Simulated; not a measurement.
# Ga: energy over two strains, part 3 of 3

A grid of calculations on Ga (Cmce, No. 64; 4 atoms in the cell), to see where the energy is lowest and how it rises around there.

DFT LDA, scalar-relativistic, plane waves, PAW.

## Step 4: The zero of the map

Contents of input.yaml:

```yaml
crystal:
  lattice:
    - [2.2085777266, -3.7454996903, 0.0]
    - [2.2085777266, 3.7454996903, 0.0]
    - [0.0, 0.0, 4.4390728619]
  atoms:
    - { symbol: Ga, position: [0.1560190462, 0.8439809538, 0.0845038705] }
    - { symbol: Ga, position: [0.6560190462, 0.3439809538, 0.4154961295] }
    - { symbol: Ga, position: [0.8439809538, 0.1560190462, 0.9154961295] }
    - { symbol: Ga, position: [0.3439809538, 0.6560190462, 0.5845038705] }
basis:
  ecutwfc: 420
kpoints:
  mp_grid: { grid: [10, 10, 10] }
hamiltonian:
  xc: lda
  pseudopotentials: { kind: paw }
scf:
  occupations: { method: gaussian, width: 0.15 }
output:
  forces: true
  stress: true
  eigenvalues: true
  write_density: true
  write_potential: true
  elf: true
  volumetric_format: npy
```

Launch:

```bash
dft run input.yaml --threads 4 --pin off --max-ram 8192MiB --backend cpu --events-out ev --progress --plain --runs-dir out
```

The log of the run (excerpt; [...] marks lines left out):

```text
Warning: RAYON_NUM_THREADS=4 ignored (pool sized by the plan → 4); use --threads N
[...]
Pseudopotentials: kind: paw
Pseudopotential: Ga, paw, valence charge 13, recommended cutoff 420 eV (normal), Ga.paw
Functional definition: SPW92
[...]
Crystal: 4 atoms, lattice volume = 73.442 Å³
Basis set: ecut = 420 eV, 1477 PW (Γ)
Bands: 32, of which v1, the nominal top of the filled ones, is band 26 counted from 1 (25 counted from 0)
Symmetry: 8 space group operations
[...]
--- Forces (eV/Å), atoms counted from 1 ---
  atom   1  Ga    -0.00000000     0.00817433    -0.00017612
  atom   2  Ga    -0.00000000     0.00817433     0.00017612
  atom   3  Ga     0.00000000    -0.00817433     0.00017612
  atom   4  Ga     0.00000000    -0.00817433    -0.00017612
[...]
--- Stress (GPa, compression-positive) ---
        0.267939       0.000000       0.000000
        0.000000      -0.051488       0.000000
        0.000000       0.000000      -0.160257
  P = ⅓ Tr σ = 0.0187 GPa (0.187 kbar)
--- Band table (eV; the first three rows and the last of 186) ---
[...]
```

Wall time 16 s (4 threads of Arm Neoverse N1, shared host); peak memory 0.58 GiB.

Axes a, b and c in the maps are those of this run's conventional cell (a, b, c = 4.417, 7.491, 4.439 Å).

Density in a lattice plane of the grid's cell (edges 7.49 and 4.44 Å, at 0.000 of the third edge), which holds Ga.

Ten even steps from ' ' (0.03 e/Å³) to '@' (39.76 e/Å³):
```
      ##@@::                                    
      ::--                                      
                                                
                              ::--              
                              ##@@::            
                ::..          ..::              
              ::@@##                            
                --::                            
                                                
                                        --::    
                                      ::@@##    
      ..::                              ::..    
```
Columns run along the first of these edges and rows up along the second, over one cell in 24 and 12 even steps from the bottom left corner. Atoms in the plane (fractional): Ga at (0.84, 0.08), Ga at (0.34, 0.42), Ga at (0.16, 0.92), Ga at (0.66, 0.58).

ELF in the same plane.

Ten even steps from '0' (0.03) to '9' (0.62):
```
951120343200013567543458
753001343111234456765468
544334555334544334555334
234456765568753001343111
013567543458951120343200
001354310036963001345310
000234302115985434576531
211134310035786556765443
543355543344543355543344
786456765443211134310035
985434576531000234302115
963001345310001354310036
```
Columns run along the first of these edges and rows up along the second, over one cell in 24 and 12 even steps from the bottom left corner. Atoms in the plane (fractional): Ga at (0.84, 0.08), Ga at (0.34, 0.42), Ga at (0.16, 0.92), Ga at (0.66, 0.58).

Both are smooth fields of the valence electrons: close to the nuclei they are not physical.

Outside the cores ELF peaks at 0.62 on the Ga–Ga line, 1.3 Å from Ga; 0.51 between the atoms, 1.4 Å from Ga.

## Step 5: Setting up the map

The energy is mapped over two homogeneous strains (x along [1 0 0], y along [0 1 0], z along [0 0 1] of the conventional cell).

The axes are (1) engineering shear strain xz: 9 values from −30.0 %; (2) normal strain along z: 9 values from −15.00 %.

Nothing else is relaxed (fractional coordinates fixed). Energies count from the relaxed crystal. Points are written as (first, second).

Of the runs on the grid, 8 are shown in the steps below; the others differ only in the two coordinates.

## Step 6: Point (−22.5 %, −15.00 %)

input.yaml, as its differences from that of step 4:

```diff
@@ -2,5 +2,5 @@
   lattice:
-    - [2.2085777266, -3.7454996903, 0.0]
-    - [2.2085777266, 3.7454996903, 0.0]
-    - [0.0, 0.0, 4.4390728619]
+    - [2.2085777266, -3.7454996903, -0.2484649942]
+    - [2.2085777266, 3.7454996903, -0.2484649942]
+    - [-0.499395697, 0.0, 3.7732119326]
   atoms:
@@ -23,5 +23 @@
   eigenvalues: true
-  write_density: true
-  write_potential: true
-  elf: true
-  volumetric_format: npy
```

Launch:

```bash
dft run input.yaml --threads 4 --pin off --max-ram 8192MiB --backend cpu --events-out ev --progress --plain --runs-dir out
```

The log of the run (excerpt; [...] marks lines left out):

```text
Warning: RAYON_NUM_THREADS=4 ignored (pool sized by the plan → 4); use --threads N
[...]
[... 3 set-up lines as earlier in the session ...]
[...]
Crystal: 4 atoms, lattice volume = 61.496 Å³
Basis set: ecut = 420 eV, 1209 PW (Γ)
Bands: 32, of which v1, the nominal top of the filled ones, is band 26 counted from 1 (25 counted from 0)
Symmetry: 4 space group operations
[...]
--- Forces (eV/Å), atoms counted from 1 ---
  atom   1  Ga    -1.34969352     1.29751941    -0.67691303
  atom   2  Ga     1.34969352     1.29751941     0.67691303
  atom   3  Ga     1.34969352    -1.29751941     0.67691303
  atom   4  Ga    -1.34969352    -1.29751941    -0.67691303
[...]
--- Stress (GPa, compression-positive) ---
       30.508949       0.000000      10.647970
        0.000000      14.897508       0.000000
       10.647970       0.000000      27.965105
  P = ⅓ Tr σ = 24.4572 GPa (244.572 kbar)
--- Band table (eV; the first three rows and the last of 282) ---
[...]
```

Run time: 15 s. Hardware: 4 threads of Arm Neoverse N1, shared host; peak memory 0.64 GiB.

Energy on the map's scale: 394 meV/atom.

## Step 7: Grid point (−22.5 %, 7.50 %)

input.yaml, as its differences from that of step 6:

```diff
@@ -4,3 +4,3 @@
     - [2.2085777266, 3.7454996903, -0.2484649942]
-    - [-0.499395697, 0.0, 3.7732119326]
+    - [-0.499395697, 0.0, 4.7720033265]
   atoms:
```

Launch:

```bash
dft run input.yaml --threads 4 --pin off --max-ram 8192MiB --backend cpu --events-out ev --progress --plain --runs-dir out
```

The log of the run (excerpt; [...] marks lines left out):

```text
[...]
SCF converged after 7 iterations
Free energy (F): -14827.523283 eV
[...]
E sigma→0 (E₀):  -14827.514766 eV
Entropy (-TS):   -0.017033 eV (-4.258 meV/atom)
Fermi energy:    8.694735 eV
[...]
--- Forces (eV/Å), atoms counted from 1 ---
  atom   1  Ga    -0.43866365    -0.24331451    -0.30501772
  atom   2  Ga     0.43866365    -0.24331451     0.30501772
  atom   3  Ga     0.43866365     0.24331451     0.30501772
  atom   4  Ga    -0.43866365     0.24331451    -0.30501772
[...]
--- Stress (GPa, compression-positive) ---
        0.286455       0.000000       5.698554
        0.000000      -1.426795       0.000000
        5.698554       0.000000      -0.694460
  P = ⅓ Tr σ = -0.6116 GPa (-6.116 kbar)
--- Band table (eV; the first three rows and the last of 282) ---
[...]
```

It took 18 s on 4 threads of Arm Neoverse N1, shared host; peak memory 0.72 GiB.

That is 101 meV/atom from the zero.

## Step 8: The run at (−22.5 %, 0.00 %)

input.yaml, as its differences from that of step 7:

```diff
@@ -4,3 +4,3 @@
     - [2.2085777266, 3.7454996903, -0.2484649942]
-    - [-0.499395697, 0.0, 4.7720033265]
+    - [-0.499395697, 0.0, 4.4390728619]
   atoms:
```

Launch:

```bash
dft run input.yaml --threads 4 --pin off --max-ram 8192MiB --backend cpu --events-out ev --progress --plain --runs-dir out
```

The log of the run (excerpt; [...] marks lines left out):

```text
[...]
SCF converged after 7 iterations
Free energy (F): -14827.429521 eV
[...]
E sigma→0 (E₀):  -14827.421611 eV
Entropy (-TS):   -0.015821 eV (-3.955 meV/atom)
Fermi energy:    9.741976 eV
[...]
--- Forces (eV/Å), atoms counted from 1 ---
  atom   1  Ga    -0.62641529    -0.00879837    -0.42393280
  atom   2  Ga     0.62641529    -0.00879837     0.42393280
  atom   3  Ga     0.62641529     0.00879837     0.42393280
  atom   4  Ga    -0.62641529     0.00879837    -0.42393280
[...]
--- Stress (GPa, compression-positive) ---
        7.541898       0.000000       8.010093
        0.000000       0.879398       0.000000
        8.010092       0.000000       5.044047
  P = ⅓ Tr σ = 4.4884 GPa (44.884 kbar)
--- Band table (eV; the first three rows and the last of 282) ---
[...]
```

It took 18 s on 4 threads of Arm Neoverse N1, shared host; peak memory 0.69 GiB.

Energy on the map's scale: 124 meV/atom.

## Step 9: Grid point (−22.5 %, 15.00 %)

input.yaml, as its differences from that of step 8:

```diff
@@ -4,3 +4,3 @@
     - [2.2085777266, 3.7454996903, -0.2484649942]
-    - [-0.499395697, 0.0, 4.4390728619]
+    - [-0.499395697, 0.0, 5.1049337912]
   atoms:
```

Launch:

```bash
dft run input.yaml --threads 4 --pin off --max-ram 8192MiB --backend cpu --events-out ev --progress --plain --runs-dir out
```

The log of the run (excerpt; [...] marks lines left out):

```text
Warning: RAYON_NUM_THREADS=4 ignored (pool sized by the plan → 4); use --threads N
[...]
[... 3 set-up lines as earlier in the session ...]
[...]
Crystal: 4 atoms, lattice volume = 83.529 Å³
Basis set: ecut = 420 eV, 1655 PW (Γ)
Bands: 32, of which v1, the nominal top of the filled ones, is band 26 counted from 1 (25 counted from 0)
[... 1 set-up line as earlier in the session ...]
[...]
--- Forces (eV/Å), atoms counted from 1 ---
  atom   1  Ga    -0.27626211    -0.35205051    -0.20004197
  atom   2  Ga     0.27626211    -0.35205051     0.20004197
  atom   3  Ga     0.27626211     0.35205051     0.20004197
  atom   4  Ga    -0.27626211     0.35205051    -0.20004197
[...]
--- Stress (GPa, compression-positive) ---
       -4.274186       0.000000       3.362583
        0.000000      -2.512378       0.000000
        3.362583       0.000000      -4.691991
  P = ⅓ Tr σ = -3.8262 GPa (-38.262 kbar)
--- Band table (eV; the first three rows and the last of 282) ---
[...]
```

It took 19 s on 4 threads of Arm Neoverse N1, shared host; peak memory 0.75 GiB.

That is 120 meV/atom from the zero.

## Step 10: Grid point (−22.5 %, −11.25 %)

input.yaml, as its differences from that of step 9:

```diff
@@ -4,3 +4,3 @@
     - [2.2085777266, 3.7454996903, -0.2484649942]
-    - [-0.499395697, 0.0, 5.1049337912]
+    - [-0.499395697, 0.0, 3.9396771649]
   atoms:
```

Launch:

```bash
dft run input.yaml --threads 4 --pin off --max-ram 8192MiB --backend cpu --events-out ev --progress --plain --runs-dir out
```

The log of the run (excerpt; [...] marks lines left out):

```text
Warning: RAYON_NUM_THREADS=4 ignored (pool sized by the plan → 4); use --threads N
[...]
[... 3 set-up lines as earlier in the session ...]
[...]
Crystal: 4 atoms, lattice volume = 64.250 Å³
Basis set: ecut = 420 eV, 1275 PW (Γ)
Bands: 32, of which v1, the nominal top of the filled ones, is band 26 counted from 1 (25 counted from 0)
[... 1 set-up line as earlier in the session ...]
[...]
--- Forces (eV/Å), atoms counted from 1 ---
  atom   1  Ga    -1.08563101     0.83764027    -0.60494936
  atom   2  Ga     1.08563101     0.83764027     0.60494936
  atom   3  Ga     1.08563101    -0.83764027     0.60494936
  atom   4  Ga    -1.08563101    -0.83764027    -0.60494936
[...]
--- Stress (GPa, compression-positive) ---
       23.840759       0.000000      10.769514
        0.000000       9.486887       0.000000
       10.769514       0.000000      19.571922
  P = ⅓ Tr σ = 17.6332 GPa (176.332 kbar)
--- Band table (eV; the first three rows and the last of 282) ---
[...]
```

It took 16 s on 4 threads of Arm Neoverse N1, shared host; peak memory 0.65 GiB.

Energy on the map's scale: 287 meV/atom.

## Step 11: Point (−22.5 %, 3.75 %)

input.yaml, as its differences from that of step 10:

```diff
@@ -4,3 +4,3 @@
     - [2.2085777266, 3.7454996903, -0.2484649942]
-    - [-0.499395697, 0.0, 3.9396771649]
+    - [-0.499395697, 0.0, 4.6055380942]
   atoms:
```

Launch:

```bash
dft run input.yaml --threads 4 --pin off --max-ram 8192MiB --backend cpu --events-out ev --progress --plain --runs-dir out
```

The log of the run (excerpt; [...] marks lines left out):

```text
[...]
SCF converged after 7 iterations
Free energy (F): -14827.501594 eV
[...]
E sigma→0 (E₀):  -14827.492749 eV
Entropy (-TS):   -0.017692 eV (-4.423 meV/atom)
Fermi energy:    9.186197 eV
[...]
--- Forces (eV/Å), atoms counted from 1 ---
  atom   1  Ga    -0.51727100    -0.15147361    -0.36106115
  atom   2  Ga     0.51727100    -0.15147361     0.36106115
  atom   3  Ga     0.51727100     0.15147361     0.36106115
  atom   4  Ga    -0.51727100     0.15147361    -0.36106115
[...]
--- Stress (GPa, compression-positive) ---
        3.606059       0.000000       7.014427
        0.000000      -0.445710      -0.000000
        7.014427      -0.000000       1.813358
  P = ⅓ Tr σ = 1.6579 GPa (16.579 kbar)
--- Band table (eV; the first three rows and the last of 282) ---
[...]
```

It took 18 s on 4 threads of Arm Neoverse N1, shared host; peak memory 0.71 GiB.

On the map this point reads 106 meV/atom.

## Step 12: The run at (−22.5 %, −3.75 %)

input.yaml, as its differences from that of step 11:

```diff
@@ -4,3 +4,3 @@
     - [2.2085777266, 3.7454996903, -0.2484649942]
-    - [-0.499395697, 0.0, 4.6055380942]
+    - [-0.499395697, 0.0, 4.2726076296]
   atoms:
```

Launch:

```bash
dft run input.yaml --threads 4 --pin off --max-ram 8192MiB --backend cpu --events-out ev --progress --plain --runs-dir out
```

The log of the run (excerpt; [...] marks lines left out):

```text
[...]
SCF converged after 7 iterations
Free energy (F): -14827.293686 eV
[...]
E sigma→0 (E₀):  -14827.286915 eV
Entropy (-TS):   -0.013541 eV (-3.385 meV/atom)
Fermi energy:    10.370124 eV
[...]
--- Forces (eV/Å), atoms counted from 1 ---
  atom   1  Ga    -0.74606242     0.20987939    -0.49031696
  atom   2  Ga     0.74606242     0.20987939     0.49031696
  atom   3  Ga     0.74606242    -0.20987939     0.49031696
  atom   4  Ga    -0.74606242    -0.20987939    -0.49031696
[...]
--- Stress (GPa, compression-positive) ---
       12.108697       0.000000       9.041248
        0.000000       2.749042       0.000000
        9.041248       0.000000       9.000581
  P = ⅓ Tr σ = 7.9528 GPa (79.528 kbar)
--- Band table (eV; the first three rows and the last of 282) ---
[...]
```

Wall time 17 s (4 threads of Arm Neoverse N1, shared host); peak memory 0.68 GiB.

On the map this point reads 158 meV/atom.

## Step 13: The run at (−22.5 %, 11.25 %)

input.yaml, as its differences from that of step 12:

```diff
@@ -4,3 +4,3 @@
     - [2.2085777266, 3.7454996903, -0.2484649942]
-    - [-0.499395697, 0.0, 4.2726076296]
+    - [-0.499395697, 0.0, 4.9384685589]
   atoms:
```

Launch:

```bash
dft run input.yaml --threads 4 --pin off --max-ram 8192MiB --backend cpu --events-out ev --progress --plain --runs-dir out
```

The log of the run (excerpt; [...] marks lines left out):

```text
Warning: RAYON_NUM_THREADS=4 ignored (pool sized by the plan → 4); use --threads N
[...]
[... 3 set-up lines as earlier in the session ...]
[...]
Crystal: 4 atoms, lattice volume = 80.775 Å³
Basis set: ecut = 420 eV, 1599 PW (Γ)
Bands: 32, of which v1, the nominal top of the filled ones, is band 26 counted from 1 (25 counted from 0)
[... 1 set-up line as earlier in the session ...]
[...]
--- Forces (eV/Å), atoms counted from 1 ---
  atom   1  Ga    -0.35423152    -0.30767861    -0.25135655
  atom   2  Ga     0.35423152    -0.30767861     0.25135655
  atom   3  Ga     0.35423152     0.30767861     0.25135655
  atom   4  Ga    -0.35423152     0.30767861    -0.25135655
[...]
--- Stress (GPa, compression-positive) ---
       -2.329440      -0.000000       4.463263
       -0.000000      -2.052094       0.000000
        4.463263       0.000000      -2.814348
  P = ⅓ Tr σ = -2.3986 GPa (-23.986 kbar)
--- Band table (eV; the first three rows and the last of 282) ---
[...]
```

Run time: 20 s. Hardware: 4 threads of Arm Neoverse N1, shared host; peak memory 0.73 GiB.

On the map this point reads 106 meV/atom.

## Step 14: All points together

45 points were computed, 36 more follow by symmetry. Energies in meV/atom, from the relaxed crystal:

| normal strain along z (%) ↓, engineering shear strain xz (%) → | −30.0 | −22.5 | −15.0 | −7.5 | 0.0 | 7.5 | 15.0 | 22.5 | 30.0 |
| --- | --- | --- | --- | --- | --- | --- | --- | --- | --- |
| 15.00 | 156 | 120 | 102 | 95 | 94 | 95 | 102 | 120 | 156 |
| 11.25 | 153 | 106 | 77 | 63 | 60 | 63 | 77 | 106 | 153 |
| 7.50 | 159 | 101 | 60 | 37 | 31 | 37 | 60 | 101 | 159 |
| 3.75 | 176 | 106 | 53 | 20 | 9 | 20 | 53 | 106 | 176 |
| 0.00 | 207 | 124 | 59 | 15 | 0 | 15 | 59 | 124 | 207 |
| −3.75 | 256 | 158 | 81 | 28 | 10 | 28 | 81 | 158 | 256 |
| −7.50 | 323 | 212 | 124 | 66 | 45 | 66 | 124 | 212 | 323 |
| −11.25 | 413 | 287 | 194 | 137 | 114 | 137 | 194 | 287 | 413 |
| −15.00 | 534 | 394 | 299 | 245 | 226 | 245 | 299 | 394 | 534 |

The largest force on an atom (eV/Å) at each point:

```tsv
normal strain along z (%) ↓, engineering shear strain xz (%) →	−30.0	−22.5	−15.0	−7.5	0.0	7.5	15.0	22.5	30.0
15.00	0.78	0.49	0.36	0.31	0.30	0.31	0.36	0.49	0.78
11.25	0.90	0.53	0.33	0.26	0.24	0.26	0.33	0.53	0.90
7.50	1.04	0.59	0.32	0.20	0.17	0.20	0.32	0.59	1.04
3.75	1.20	0.65	0.31	0.14	0.09	0.14	0.31	0.65	1.20
0.00	1.38	0.76	0.34	0.12	0.01	0.12	0.34	0.76	1.38
−3.75	1.61	0.92	0.45	0.23	0.17	0.23	0.45	0.92	1.61
−7.50	1.86	1.15	0.69	0.46	0.42	0.46	0.69	1.15	1.86
−11.25	2.17	1.50	1.06	0.82	0.76	0.82	1.06	1.50	2.17
−15.00	2.60	1.99	1.56	1.35	1.27	1.35	1.56	1.99	2.60
```

## Step 15: What came out

This closing draws on all 3 parts. Changes of volume or cell count from the first structure of part 1.

```
                       quantity                                                                             value
    relaxed cell (conventional)         a = 4.417 Å, b = 7.491 Å, c = 4.439 Å, α = 90.00°, β = 90.00°, γ = 90.00°
           space group (0.01 Å)                                                                     Cmce (No. 64)
                         volume                                                                     18.36 Å³/atom
                   lowest point                                                       (0.0 %, 0.00 %), 0 meV/atom
         highest computed point                                (−30.0 %, −15.00 %), 534 meV/atom above the lowest
largest force on an atom (eV/Å)  0.01 at (0.0 %, 0.00 %) to 2.60 at (−30.0 %, −15.00 %); 0.01 at the lowest point
            time for all points                                                  13 min on 4 threads, shared host
```

**Reading.** Relaxation lowered the volume by 5.7 %. LDA usually gives cells that are too small. The lowest computed point is at (0.0 %, 0.00 %), which is the relaxed crystal itself. The grid shows no other well, apart from its symmetry copies. The highest computed point, (−30.0 %, −15.00 %), lies 534 meV/atom above the lowest. Round the minimum the two coordinates are nearly uncoupled. The curvatures of the interpolated surface at the minimum, over the volume, give stiffnesses of about 47 and 120 GPa for the two patterns (per unit amplitude as drawn, so not the usual moduli), with the ions clamped; on a grid this wide they are rough. With the other coordinates free, the energies away from the reference would be the same or lower.
